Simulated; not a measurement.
# CaO (Lime): vibrational, elastic and dielectric response, part 2 of 4

The task, for CaO (Lime): relax the cell, relax to small forces and stress, compute the phonons at Γ and, if it has a gap, its response to an electric field and compute the elastic constants.

DFT LDA, scalar-relativistic, plane waves, PAW. The steps go on from the part before.

## 3. Full relaxation

The input, input.yaml:

```yaml
crystal:
  lattice:
    - [0.0, 2.4065, 2.4065]
    - [2.4065, 0.0, 2.4065]
    - [2.4065, 2.4065, 0.0]
  atoms:
    - { symbol: Ca, position: [0.0, 0.0, 0.0] }
    - { symbol: O, position: [0.5, 0.5, 0.5] }
basis:
  ecutwfc: 420
kpoints:
  mp_grid: { grid: [8, 8, 8] }
hamiltonian:
  xc: lda
scf:
  occupations: { method: gaussian, width: 0.02 }
output:
  forces: true
  stress: true
  eigenvalues: true
  write_density: true
  write_potential: true
  elf: true
  volumetric_format: npy
relax:
  adjacent_minimum: "off"
  f_tol: 0.005
  max_steps: 80
  cell: { stress_tol: 0.05 }
```

Started as:

```sh
dft run input.yaml --threads 1 --pin off --max-ram 2560MiB --backend cpu --events-out ev --progress --plain --runs-dir out
```

What it wrote:

```text
Warning: RAYON_NUM_THREADS=1 ignored (pool sized by the plan → 1); use --threads N
Engine: dft, aarch64-unknown-linux-gnu
Pseudopotentials: kind: paw
Pseudopotential: Ca, paw, valence charge 10, recommended cutoff 420 eV (normal), Ca.paw
Pseudopotential: O, paw, valence charge 6, recommended cutoff 420 eV (normal), O.paw
Functional definition: SPW92
  exchange = slater_x
  correlation = pw_c
Crystal: 2 atoms, lattice volume = 27.873 Å³
Basis set: ecut = 420 eV, 537 PW (Γ)
Bands: 12, of which v1, the nominal top of the filled ones, is band 8 counted from 1 (7 counted from 0)
Symmetry: 48 space group operations
Space group: Fm-3m (ITA 225), of the structure as read, at distance tolerance 3.0e-5 Å
k-points: 29 of 512
Non-local potential: Ca, projectors of the file, l = 0: 3, l = 1: 2, l = 2: 2
Non-local potential: O, projectors of the file, l = 0: 2, l = 1: 2, l = 2: 1
PAW form: soft (Blöchl's): semilocal exchange-correlation on the pseudo side does not see the compensation charge
PAW frozen core: Ca, regenerated for the run's functional, and the local potential with it (the file was generated under x = pbe(κ = 0.804, μ = 0.2195149727645171), c = pbe(β = 0.06672455060314922))
PAW frozen core: O, regenerated for the run's functional, and the local potential with it (the file was generated under x = pbe(κ = 0.804, μ = 0.2195149727645171), c = pbe(β = 0.06672455060314922))
PAW one-centre angular grid: Ca, 110 points (default); XC on 64 Gauss nodes
PAW one-centre angular grid: O, 110 points (default); XC on 64 Gauss nodes
Initial density: superposition of atomic densities (neutral atoms: chi_scale 0, normalization atom), corrected by the library's trained network
Initial wavefunctions: pseudopotential atomic-orbital guess
Functional: x = slater, c = lda
SCF iter   1: F=—  HF=-2331.615304 eV  |F-HF|=—  |Δ(HF+E_count)|=         —  Δρ=1.62e-2  dr2=7.15e-2  ethr=1.77e-3  ⟨swp⟩=7.3  Hψ=2437  notcnv=0
preconditioner: auto → none  [insulator: Δε(μ)=3.229 eV  Ē_g=17.769 eV  σ=0.020 eV  W_gap=1.00  n_scr=8 (ndim 8)  ℏωp=26.3 eV  f_vac=0.000  D(μ)=0.00/eV (n_scr^D=0)  ε∞_Penn≈3.2]
SCF iter   2: F=—  HF=-2331.596933 eV  |F-HF|=—  |Δ(HF+E_count)|=   1.84e-2  Δρ=3.62e-3  dr2=3.00e-3  ethr=4.47e-4  ⟨swp⟩=2.0  Hψ=696  notcnv=0
SCF iter   3: F=—  HF=-2331.596123 eV  |F-HF|=—  |Δ(HF+E_count)|=   8.11e-4  Δρ=1.10e-3  dr2=1.39e-4  ethr=1.87e-5  ⟨swp⟩=2.5  Hψ=608  notcnv=0
SCF iter   4: F=—  HF=-2331.596076 eV  |F-HF|=—  |Δ(HF+E_count)|=   4.64e-5  Δρ=1.27e-4  dr2=2.80e-6  ethr=8.69e-7  ⟨swp⟩=1.1  Hψ=354  notcnv=0
SCF iter   5: F=—  HF=-2331.596076 eV  |F-HF|=—  |Δ(HF+E_count)|=   6.99e-7  Δρ=1.62e-5  dr2=2.16e-8  ethr=1.75e-8  ⟨swp⟩=2.5  Hψ=595  notcnv=0
SCF iter   6: F=-2331.596076 eV  HF=-2331.596076 eV  |F-HF|=1.62e-9  |Δ(HF+E_count)|=   6.22e-9  Δρ=2.89e-6  dr2=1.99e-9  ethr=1.35e-10  ⟨swp⟩=5.0  Hψ=1721  notcnv=0
SCF 1 converged in 6 iterations: F = -2331.596076 eV  dr2 = 1.99e-9
relax step   1: F+E_penalty+E_count = -2331.59607551 eV  Δ(F+E_penalty+E_count) = +0.000e0 eV  max|allowed force component| = 6.810e-29 eV/Å  Δτ_max = 0.0000 Å  P = -7.385 GPa  Ω = 27.873 Å³  (6 SCF iters, dr2 threshold 1.00e-7 eV, accepted)
Crystal: 2 atoms, lattice volume = 25.721 Å³
Basis set: ecut = 420 eV, 531 PW (Γ)
Initial density: handed on by an earlier stage of this run
Initial wavefunctions: those handed on with the density
iter 1 solved again at ethr=2.03e-5 eV; its pass at ethr=3.10e-3 eV (dr2=3.25e-3 eV) is discarded
SCF iter   1: F=—  HF=-2331.644170 eV  |F-HF|=—  |Δ(HF+E_count)|=         —  Δρ=3.92e-3  dr2=3.22e-3  ethr=2.03e-5  ⟨swp⟩=1.1  Hψ=2563  notcnv=0
preconditioner: auto → none  [insulator: Δε(μ)=3.434 eV  Ē_g=18.196 eV  σ=0.020 eV  W_gap=1.00  n_scr=8 (ndim 8)  ℏωp=27.4 eV  f_vac=0.000  D(μ)=0.00/eV (n_scr^D=0)  ε∞_Penn≈3.3]
SCF iter   2: F=—  HF=-2331.643243 eV  |F-HF|=—  |Δ(HF+E_count)|=   9.26e-4  Δρ=1.50e-3  dr2=4.91e-4  ethr=2.02e-5  ⟨swp⟩=2.3  Hψ=654  notcnv=0
SCF iter   3: F=—  HF=-2331.643310 eV  |F-HF|=—  |Δ(HF+E_count)|=   6.64e-5  Δρ=1.51e-3  dr2=4.78e-4  ethr=3.07e-6  ⟨swp⟩=2.8  Hψ=642  notcnv=0
SCF iter   4: F=—  HF=-2331.643216 eV  |F-HF|=—  |Δ(HF+E_count)|=   9.40e-5  Δρ=3.31e-4  dr2=1.48e-5  ethr=2.99e-6  ⟨swp⟩=2.0  Hψ=441  notcnv=0
SCF iter   5: F=—  HF=-2331.643220 eV  |F-HF|=—  |Δ(HF+E_count)|=   3.84e-6  Δρ=4.26e-5  dr2=1.83e-7  ethr=1.25e-9  ⟨swp⟩=6.1  Hψ=2114  notcnv=0
SCF iter   6: F=-2331.643220 eV  HF=-2331.643220 eV  |F-HF|=2.20e-10  |Δ(HF+E_count)|=   8.17e-8  Δρ=3.57e-6  dr2=1.05e-9  ethr=1.15e-9  ⟨swp⟩=5.2  Hψ=1874  notcnv=0
SCF 2 converged in 6 iterations: F = -2331.643220 eV  dr2 = 1.05e-9
relax step   2: F+E_penalty+E_count = -2331.64321976 eV  Δ(F+E_penalty+E_count) = -4.714e-2 eV  max|allowed force component| = 6.245e-30 eV/Å  Δτ_max = 0.0000 Å  P = +2.245 GPa  Ω = 25.721 Å³  energy of the carried Pulay correction = +8.206e-3 eV  (6 SCF iters, dr2 threshold 2.00e-7 eV, accepted)
Crystal: 2 atoms, lattice volume = 26.192 Å³
iter 1 solved again at ethr=1.36e-6 eV; its pass at ethr=3.10e-3 eV (dr2=2.17e-4 eV) is discarded
SCF iter   1: F=—  HF=-2331.644354 eV  |F-HF|=—  |Δ(HF+E_count)|=         —  Δρ=9.92e-4  dr2=2.05e-4  ethr=1.36e-6  ⟨swp⟩=1.1  Hψ=2492  notcnv=0
preconditioner: auto → none  [insulator: Δε(μ)=3.451 eV  Ē_g=18.118 eV  σ=0.020 eV  W_gap=1.00  n_scr=8 (ndim 8)  ℏωp=27.1 eV  f_vac=0.000  D(μ)=0.00/eV (n_scr^D=0)  ε∞_Penn≈3.2]
SCF iter   2: F=—  HF=-2331.644303 eV  |F-HF|=—  |Δ(HF+E_count)|=   5.17e-5  Δρ=4.16e-4  dr2=4.37e-5  ethr=1.28e-6  ⟨swp⟩=3.0  Hψ=679  notcnv=0
SCF iter   3: F=—  HF=-2331.644302 eV  |F-HF|=—  |Δ(HF+E_count)|=   7.78e-7  Δρ=4.01e-4  dr2=3.35e-5  ethr=2.73e-7  ⟨swp⟩=2.2  Hψ=471  notcnv=0
SCF iter   4: F=—  HF=-2331.644296 eV  |F-HF|=—  |Δ(HF+E_count)|=   6.08e-6  Δρ=7.98e-5  dr2=8.29e-7  ethr=2.10e-7  ⟨swp⟩=2.0  Hψ=435  notcnv=0
SCF iter   5: F=-2331.644296 eV  HF=-2331.644296 eV  |F-HF|=9.52e-10  |Δ(HF+E_count)|=   2.00e-7  Δρ=9.05e-6  dr2=7.28e-9  ethr=1.25e-9  ⟨swp⟩=8.0  Hψ=2358  notcnv=0
SCF 3 converged in 5 iterations: F = -2331.644296 eV  dr2 = 7.28e-9
relax step   3: F+E_penalty+E_count = -2331.64429595 eV  Δ(F+E_penalty+E_count) = -1.076e-3 eV  max|allowed force component| = 6.903e-30 eV/Å  Δτ_max = 0.0000 Å  P = -0.217 GPa  Ω = 26.192 Å³  energy of the carried Pulay correction = +6.352e-3 eV  (5 SCF iters, dr2 threshold 2.00e-7 eV, accepted)
Crystal: 2 atoms, lattice volume = 26.150 Å³
iter 1 solved again at ethr=1.17e-8 eV; its pass at ethr=3.10e-3 eV (dr2=1.88e-6 eV) is discarded
SCF iter   1: F=—  HF=-2331.644491 eV  |F-HF|=—  |Δ(HF+E_count)|=         —  Δρ=8.84e-5  dr2=1.54e-6  ethr=1.17e-8  ⟨swp⟩=2.1  Hψ=2411  notcnv=0
preconditioner: auto → none  [insulator: Δε(μ)=3.451 eV  Ē_g=18.126 eV  σ=0.020 eV  W_gap=1.00  n_scr=8 (ndim 8)  ℏωp=27.2 eV  f_vac=0.000  D(μ)=0.00/eV (n_scr^D=0)  ε∞_Penn≈3.2]
SCF iter   2: F=—  HF=-2331.644490 eV  |F-HF|=—  |Δ(HF+E_count)|=   4.53e-7  Δρ=3.49e-5  dr2=3.11e-7  ethr=9.65e-9  ⟨swp⟩=2.9  Hψ=567  notcnv=0
SCF iter   3: F=—  HF=-2331.644490 eV  |F-HF|=—  |Δ(HF+E_count)|=   1.18e-8  Δρ=3.37e-5  dr2=2.27e-7  ethr=7.37e-10  ⟨swp⟩=8.9  Hψ=2281  notcnv=0
SCF iter   4: F=-2331.644490 eV  HF=-2331.644490 eV  |F-HF|=1.78e-10  |Δ(HF+E_count)|=   4.27e-8  Δρ=6.67e-6  dr2=5.80e-9  ethr=7.37e-10  ⟨swp⟩=5.3  Hψ=1803  notcnv=0
SCF 4 converged in 4 iterations: F = -2331.644490 eV  dr2 = 5.80e-9
relax step   4: F+E_penalty+E_count = -2331.64449013 eV  Δ(F+E_penalty+E_count) = -1.942e-4 eV  max|allowed force component| = 7.691e-30 eV/Å  Δτ_max = 0.0000 Å  P = -0.005 GPa  Ω = 26.150 Å³  energy of the carried Pulay correction = +6.517e-3 eV  (4 SCF iters, dr2 threshold 1.18e-7 eV, accepted)
Initial wavefunctions: pseudopotential atomic-orbital guess (no wavefunctions were taken with the density)
iter 1 solved again at ethr=2.01e-6 eV; its pass at ethr=3.10e-3 eV (dr2=3.22e-4 eV) is discarded
SCF iter   1: F=—  HF=-2331.639534 eV  |F-HF|=—  |Δ(HF+E_count)|=         —  Δρ=4.96e-4  dr2=9.83e-6  ethr=2.01e-6  ⟨swp⟩=2.1  Hψ=3255  notcnv=0
SCF iter   2: F=—  HF=-2331.639533 eV  |F-HF|=—  |Δ(HF+E_count)|=   6.57e-7  Δρ=2.48e-4  dr2=6.58e-6  ethr=6.14e-8  ⟨swp⟩=2.0  Hψ=464  notcnv=0
SCF iter   3: F=—  HF=-2331.639533 eV  |F-HF|=—  |Δ(HF+E_count)|=   1.49e-7  Δρ=1.54e-4  dr2=2.09e-6  ethr=4.11e-8  ⟨swp⟩=2.0  Hψ=435  notcnv=0
SCF iter   4: F=—  HF=-2331.639535 eV  |F-HF|=—  |Δ(HF+E_count)|=   1.59e-6  Δρ=1.22e-5  dr2=1.05e-8  ethr=1.31e-8  ⟨swp⟩=2.0  Hψ=435  notcnv=0
SCF iter   5: F=—  HF=-2331.639535 eV  |F-HF|=—  |Δ(HF+E_count)|=   3.22e-9  Δρ=2.56e-6  dr2=5.96e-10  ethr=6.53e-11  ⟨swp⟩=2.4  Hψ=566  notcnv=0
SCF iter   6: F=—  HF=-2331.639535 eV  |F-HF|=—  |Δ(HF+E_count)|=  2.96e-11  Δρ=5.34e-7  dr2=6.25e-11  ethr=3.72e-12  ⟨swp⟩=2.8  Hψ=580  notcnv=0
SCF iter   7: F=-2331.639535 eV  HF=-2331.639535 eV  |F-HF|=9.09e-13  |Δ(HF+E_count)|=  1.86e-11  Δρ=8.61e-8  dr2=1.56e-12  ethr=1.00e-12  ⟨swp⟩=5.0  Hψ=1249  notcnv=0
SCF 5 converged in 7 iterations: F = -2331.639535 eV  dr2 = 1.56e-12
relax step   5: F+E_penalty+E_count = -2331.63953459 eV  Δ(F+E_penalty+E_count) = +4.956e-3 eV  max|allowed force component| = 7.954e-30 eV/Å  Δτ_max = 0.0000 Å  P = -0.317 GPa  Ω = 26.150 Å³  stress off target by 3.17e-1 GPa  SCF on the basis re-selected at this cell (its energy is not comparable with the rows above)  (7 SCF iters)
basis re-selected at this cell: Δ(F+E_penalty+E_count) = +4.956e-3 eV, ΔP = -0.312 GPa vs the last step (what re-selecting the basis moved, of the pressure what is left beyond the Pulay correction that the steps carried, after the strain that the cell walked since its last selection, with what the two solves' SCF thresholds leave and, on support functions, any second-order correction that the steps lacked; it is no measure of the basis error at this ecutwfc). This SCF's stress stands 3.17e-1 GPa from its target on what of the cell is left free (relax.cell.stress_tol is 5.00e-2 GPa) and its largest allowed force component is 7.95e-30 eV/Å (relax.f_tol is 5.00e-3 eV/Å): not within both, so this SCF does not close the relaxation
Crystal: 2 atoms, lattice volume = 26.087 Å³
iter 1 solved again at ethr=2.66e-8 eV; its pass at ethr=3.10e-3 eV (dr2=4.25e-6 eV) is discarded
SCF iter   1: F=—  HF=-2331.639848 eV  |F-HF|=—  |Δ(HF+E_count)|=         —  Δρ=1.33e-4  dr2=3.52e-6  ethr=2.66e-8  ⟨swp⟩=2.1  Hψ=2411  notcnv=0
preconditioner: auto → none  [insulator: Δε(μ)=3.451 eV  Ē_g=18.136 eV  σ=0.020 eV  W_gap=1.00  n_scr=8 (ndim 8)  ℏωp=27.2 eV  f_vac=0.000  D(μ)=0.00/eV (n_scr^D=0)  ε∞_Penn≈3.2]
SCF iter   2: F=—  HF=-2331.639847 eV  |F-HF|=—  |Δ(HF+E_count)|=   9.13e-7  Δρ=5.44e-5  dr2=7.27e-7  ethr=2.20e-8  ⟨swp⟩=2.9  Hψ=567  notcnv=0
SCF iter   3: F=—  HF=-2331.639847 eV  |F-HF|=—  |Δ(HF+E_count)|=   4.12e-9  Δρ=5.11e-5  dr2=5.32e-7  ethr=1.25e-9  ⟨swp⟩=8.9  Hψ=2282  notcnv=0
SCF iter   4: F=-2331.639847 eV  HF=-2331.639847 eV  |F-HF|=1.58e-9  |Δ(HF+E_count)|=   9.44e-8  Δρ=1.04e-5  dr2=1.39e-8  ethr=1.25e-9  ⟨swp⟩=5.7  Hψ=1818  notcnv=0
SCF 6 converged in 4 iterations: F = -2331.639847 eV  dr2 = 1.39e-8
relax step   6: F+E_penalty+E_count = -2331.63984682 eV  Δ(F+E_penalty+E_count) = -3.122e-4 eV  max|allowed force component| = 7.100e-30 eV/Å  Δτ_max = 0.0000 Å  P = +0.001 GPa  Ω = 26.087 Å³  energy of the carried Pulay correction = +2.498e-4 eV  (4 SCF iters, dr2 threshold 2.00e-7 eV, accepted)
iter 1 solved again at ethr=2.30e-6 eV; its pass at ethr=3.10e-3 eV (dr2=3.68e-4 eV) is discarded
SCF iter   1: F=—  HF=-2331.639768 eV  |F-HF|=—  |Δ(HF+E_count)|=         —  Δρ=1.28e-5  dr2=2.25e-8  ethr=2.30e-6  ⟨swp⟩=2.2  Hψ=3250  notcnv=0
eigensolver tolerance schedule: the retry pair's looser diagonalisation over-reported the residual by 16357.01 of it (diagonalisation noise at an unbounded share of the residual, at the tolerance the schedule requests for it); recorded, not acted on — ethr = c·dr2/N_el stays at c = 1.0e-1
preconditioner: auto → none  [insulator: Δε(μ)=3.450 eV  Ē_g=18.136 eV  σ=0.020 eV  W_gap=1.00  n_scr=8 (ndim 8)  ℏωp=27.2 eV  f_vac=0.000  D(μ)=0.00/eV (n_scr^D=0)  ε∞_Penn≈3.2]
SCF iter   2: F=—  HF=-2331.639767 eV  |F-HF|=—  |Δ(HF+E_count)|=   8.51e-7  Δρ=9.67e-6  dr2=2.22e-8  ethr=1.41e-10  ⟨swp⟩=2.7  Hψ=619  notcnv=0
SCF iter   3: F=—  HF=-2331.639767 eV  |F-HF|=—  |Δ(HF+E_count)|=   3.59e-9  Δρ=3.91e-6  dr2=2.07e-9  ethr=1.39e-10  ⟨swp⟩=2.0  Hψ=435  notcnv=0
SCF iter   4: F=—  HF=-2331.639767 eV  |F-HF|=—  |Δ(HF+E_count)|=  3.20e-10  Δρ=1.42e-6  dr2=4.01e-10  ethr=1.29e-11  ⟨swp⟩=1.2  Hψ=404  notcnv=0
SCF iter   5: F=-2331.639767 eV  HF=-2331.639767 eV  |F-HF|=1.55e-11  |Δ(HF+E_count)|=  2.96e-11  Δρ=2.76e-7  dr2=1.67e-11  ethr=1.00e-12  ⟨swp⟩=4.0  Hψ=1559  notcnv=0
SCF 7 converged in 5 iterations: F = -2331.639767 eV  dr2 = 1.67e-11
relax step   7: F+E_penalty+E_count = -2331.63976744 eV  Δ(F+E_penalty+E_count) = +7.938e-5 eV  max|allowed force component| = 8.234e-30 eV/Å  Δτ_max = 0.0000 Å  P = -0.007 GPa  Ω = 26.087 Å³  stress off target by 7.15e-3 GPa  SCF on the basis re-selected at this cell (its energy is not comparable with the rows above)  (5 SCF iters)
basis re-selected at this cell: Δ(F+E_penalty+E_count) = +7.938e-5 eV, ΔP = -0.009 GPa vs the last step (what re-selecting the basis moved, of the pressure what is left beyond the Pulay correction that the steps carried, after the strain that the cell walked since its last selection, with what the two solves' SCF thresholds leave and, on support functions, any second-order correction that the steps lacked; it is no measure of the basis error at this ecutwfc). This SCF's stress stands 7.15e-3 GPa from its target on what of the cell is left free (relax.cell.stress_tol is 5.00e-2 GPa) and its largest allowed force component is 8.23e-30 eV/Å (relax.f_tol is 5.00e-3 eV/Å): within both
SCF converged after 5 iterations
Free energy (F): -2331.639767 eV
Harris-Foulkes:  -2331.639767 eV  (|F-HF|=1.55e-11)
Internal energy: -2331.639767 eV  (E = F + TS)
E sigma→0 (E₀):  -2331.639767 eV
Fermi energy:    9.720034 eV
--- Per-component energies (eV) ---
  E_band       = -91.621004
  E_kinetic    = 455.924025
  E_local      = -860.146500  (includes V_loc(G=0)·N_el)
  E_nonlocal   = 117.007208
  E_hartree    = 282.468949
  E_xc         = -210.280412
  E_vxc        = -266.606715  (∫ρ·V_xc dr)
  E_paw        = -963.426015  (= ΣΔE_a)
  E_vpaw       = -102.739437  (= ΣTr[D̂ρ^β])
  E_aug_tail   = 0.002488  (compensation charges beyond the density's cutoff)
  E_ewald      = -1153.569597
  E_core_change = 0.380087  (= ΣΔE_core)
  E_smearing   = -0.000000  (= −TS)
  E_closure    = -0.000000  (closes the sum)
  Σ components = -2331.639767   (vs F -2331.639767, Δ=0.00e0)
--- Forces (eV/Å), atoms counted from 1 ---
  atom   1  Ca    -0.00000000     0.00000000     0.00000000
  atom   2  O      0.00000000    -0.00000000     0.00000000
  max |Σ_I F_I| component: 1.51e-29 eV/Å
--- Stress (GPa, compression-positive) ---
       -0.007147      -0.000000       0.000000
       -0.000000      -0.007147      -0.000000
       -0.000000      -0.000000      -0.007147
  P = ⅓ Tr σ = -0.0071 GPa (-0.071 kbar)
--- Band table (eV; the first three rows and the last of 29) ---
  k-point 0: bands = ["-28.9087", "-9.8520", "-9.8520", "-9.8520", "-7.3324", "7.9948", "7.9948", "7.9948", "13.0830", "14.2648", "14.2648", "14.2648"]
  k-point 1: bands = ["-28.8878", "-10.1511", "-9.8617", "-9.8617", "-7.0269", "7.4269", "7.7558", "7.7558", "13.7761", "14.2286", "14.5553", "14.5553"]
  k-point 2: bands = ["-28.8369", "-10.7076", "-9.8848", "-9.8848", "-6.4520", "6.3513", "7.2496", "7.2496", "14.3158", "15.2637", "15.3212", "15.3212"]
  k-point 28: bands = ["-28.7196", "-10.4365", "-10.3942", "-10.3942", "-6.5536", "6.5878", "6.9273", "6.9273", "14.3827", "14.3827", "16.8154", "17.9650"]
--- Relaxed structure (5 steps of the walk, 5 accepted, 2 SCFs on fresh bases) ---
  F+E_penalty+E_count = -2331.63976744 eV   max|allowed force component| = 8.234e-30 eV/Å   (the final SCF, on the basis selected at the relaxed cell)
  cell:  # Å, volume = 26.0869 Å³
    - [9.58568015528587e-34, 2.353950927535646, 2.353950927535646]
    - [2.353950927535646, -1.0413678110631407e-33, 2.353950927535646]
    - [2.353950927535646, 2.353950927535646, -7.006136545231437e-34]
  atoms:
    - { symbol: Ca, position: [7.469497671977889e-34, -7.469497671977882e-34, -9.603639863971627e-34] }
    - { symbol: O, position: [0.5, 0.5, 0.5] }
```

Wall time 9.7 s (1 thread of an Arm CPU, shared host); peak memory 0.27 GiB.

The steps of the relaxation:

```
step  E - E(step 1) (eV/cell)  largest force component (eV/Å)  pressure (GPa)  volume (Å³)
   1                   0.0000                          0.0000           -7.38        27.87
   2                  -0.0471                          0.0000            2.25        25.72
   3                  -0.0482                          0.0000           -0.22        26.19
   4                  -0.0484                          0.0000           -0.01        26.15
   5                  -0.0435                          0.0000           -0.32        26.15
   6                  -0.0438                          0.0000            0.00        26.09
   7                  -0.0437                          0.0000           -0.01        26.09
```

Step 1 is the start. Steps 5, 7 each repeat the geometry before them on a plane-wave basis chosen anew, so the energy can jump there without any move.

Lengths and angles in the start's conventional setting:

|  | before | after | change |
| --- | --- | --- | --- |
| a (Å) | 4.813 | 4.708 | -2.2 % |
| b (Å) | 4.813 | 4.708 | -2.2 % |
| c (Å) | 4.813 | 4.708 | -2.2 % |
| volume (Å³/atom) | 13.94 | 13.04 | -6.4 % |
| shortest distance (Å) | 2.406 | 2.354 | -2.2 % |
| space group (0.01 Å) | Fm-3m | Fm-3m | same |

The run keeps the 48 symmetry operations of the start, so it could not have lowered the symmetry.

Axes a, b and c in the maps are those of this run's conventional cell (a, b, c = 4.708, 4.708, 4.708 Å).

Density in a lattice plane of the grid's cell (edges 4.71 and 4.71 Å, at 0.000 of the third edge), which holds Ca and O.

Values in e/Å³, 12 rows by 12 columns:
```
5.02 3.22 0.73 0.22 0.56 2.39 4.51 2.37 0.57 0.22 0.73 3.22
1.21 0.73 0.20 0.11 0.23 0.56 0.84 0.57 0.23 0.11 0.20 0.73
0.29 0.22 0.11 0.08 0.11 0.22 0.29 0.22 0.11 0.07 0.11 0.22
0.84 0.56 0.23 0.11 0.20 0.73 1.21 0.73 0.20 0.11 0.23 0.57
4.51 2.39 0.56 0.22 0.73 3.22 5.02 3.22 0.73 0.22 0.57 2.37
7.23 4.51 0.84 0.29 1.21 5.02 6.96 5.02 1.21 0.29 0.84 4.51
4.51 2.37 0.57 0.22 0.73 3.22 5.02 3.22 0.73 0.22 0.56 2.39
0.84 0.57 0.23 0.11 0.20 0.73 1.21 0.73 0.20 0.11 0.23 0.56
0.29 0.22 0.11 0.07 0.11 0.22 0.29 0.22 0.11 0.08 0.11 0.22
1.21 0.73 0.20 0.11 0.23 0.57 0.84 0.56 0.23 0.11 0.20 0.73
5.02 3.22 0.73 0.22 0.57 2.37 4.51 2.39 0.56 0.22 0.73 3.22
6.96 5.02 1.21 0.29 0.84 4.51 7.23 4.51 0.84 0.29 1.21 5.02
```
Columns run along the first of these edges and rows up along the second, over one cell in 12 and 12 even steps from the bottom left corner. Atoms in the plane (fractional): Ca at (0.00, 0.00), Ca at (0.50, 0.50), O at (0.00, 0.50), O at (0.50, 0.00).

ELF in the same plane.

Ten even steps from '0' (0.04) to '9' (0.86):
```
999972048996568984027999
999951037999899973015999
987520026889998862002578
332100013445554431000123
000000000000000000000000
554431000123332100013445
998862002578987520026889
899973015999999951037999
569984027999999972048986
248984028998889982048984
568984027999999972048996
899973015999999951037999
998862002578987520026889
554431000123332100013445
000000000000000000000000
332100013445554431000123
987520026889998862002578
999951037999899973015999
999972048986569984027999
889982048984248984028998
```
Columns run along the first of these edges and rows up along the second, over one cell in 24 and 20 even steps from the bottom left corner. Atoms in the plane (fractional): Ca at (0.00, 0.00), Ca at (0.50, 0.50), O at (0.00, 0.50), O at (0.50, 0.00).

Both are smooth fields of the valence electrons: close to the nuclei they are not physical.

Maxima of ELF outside the ion cores: 0.83 in the shell around O, 0.7 Å from O.

[end of part 2 of 4]
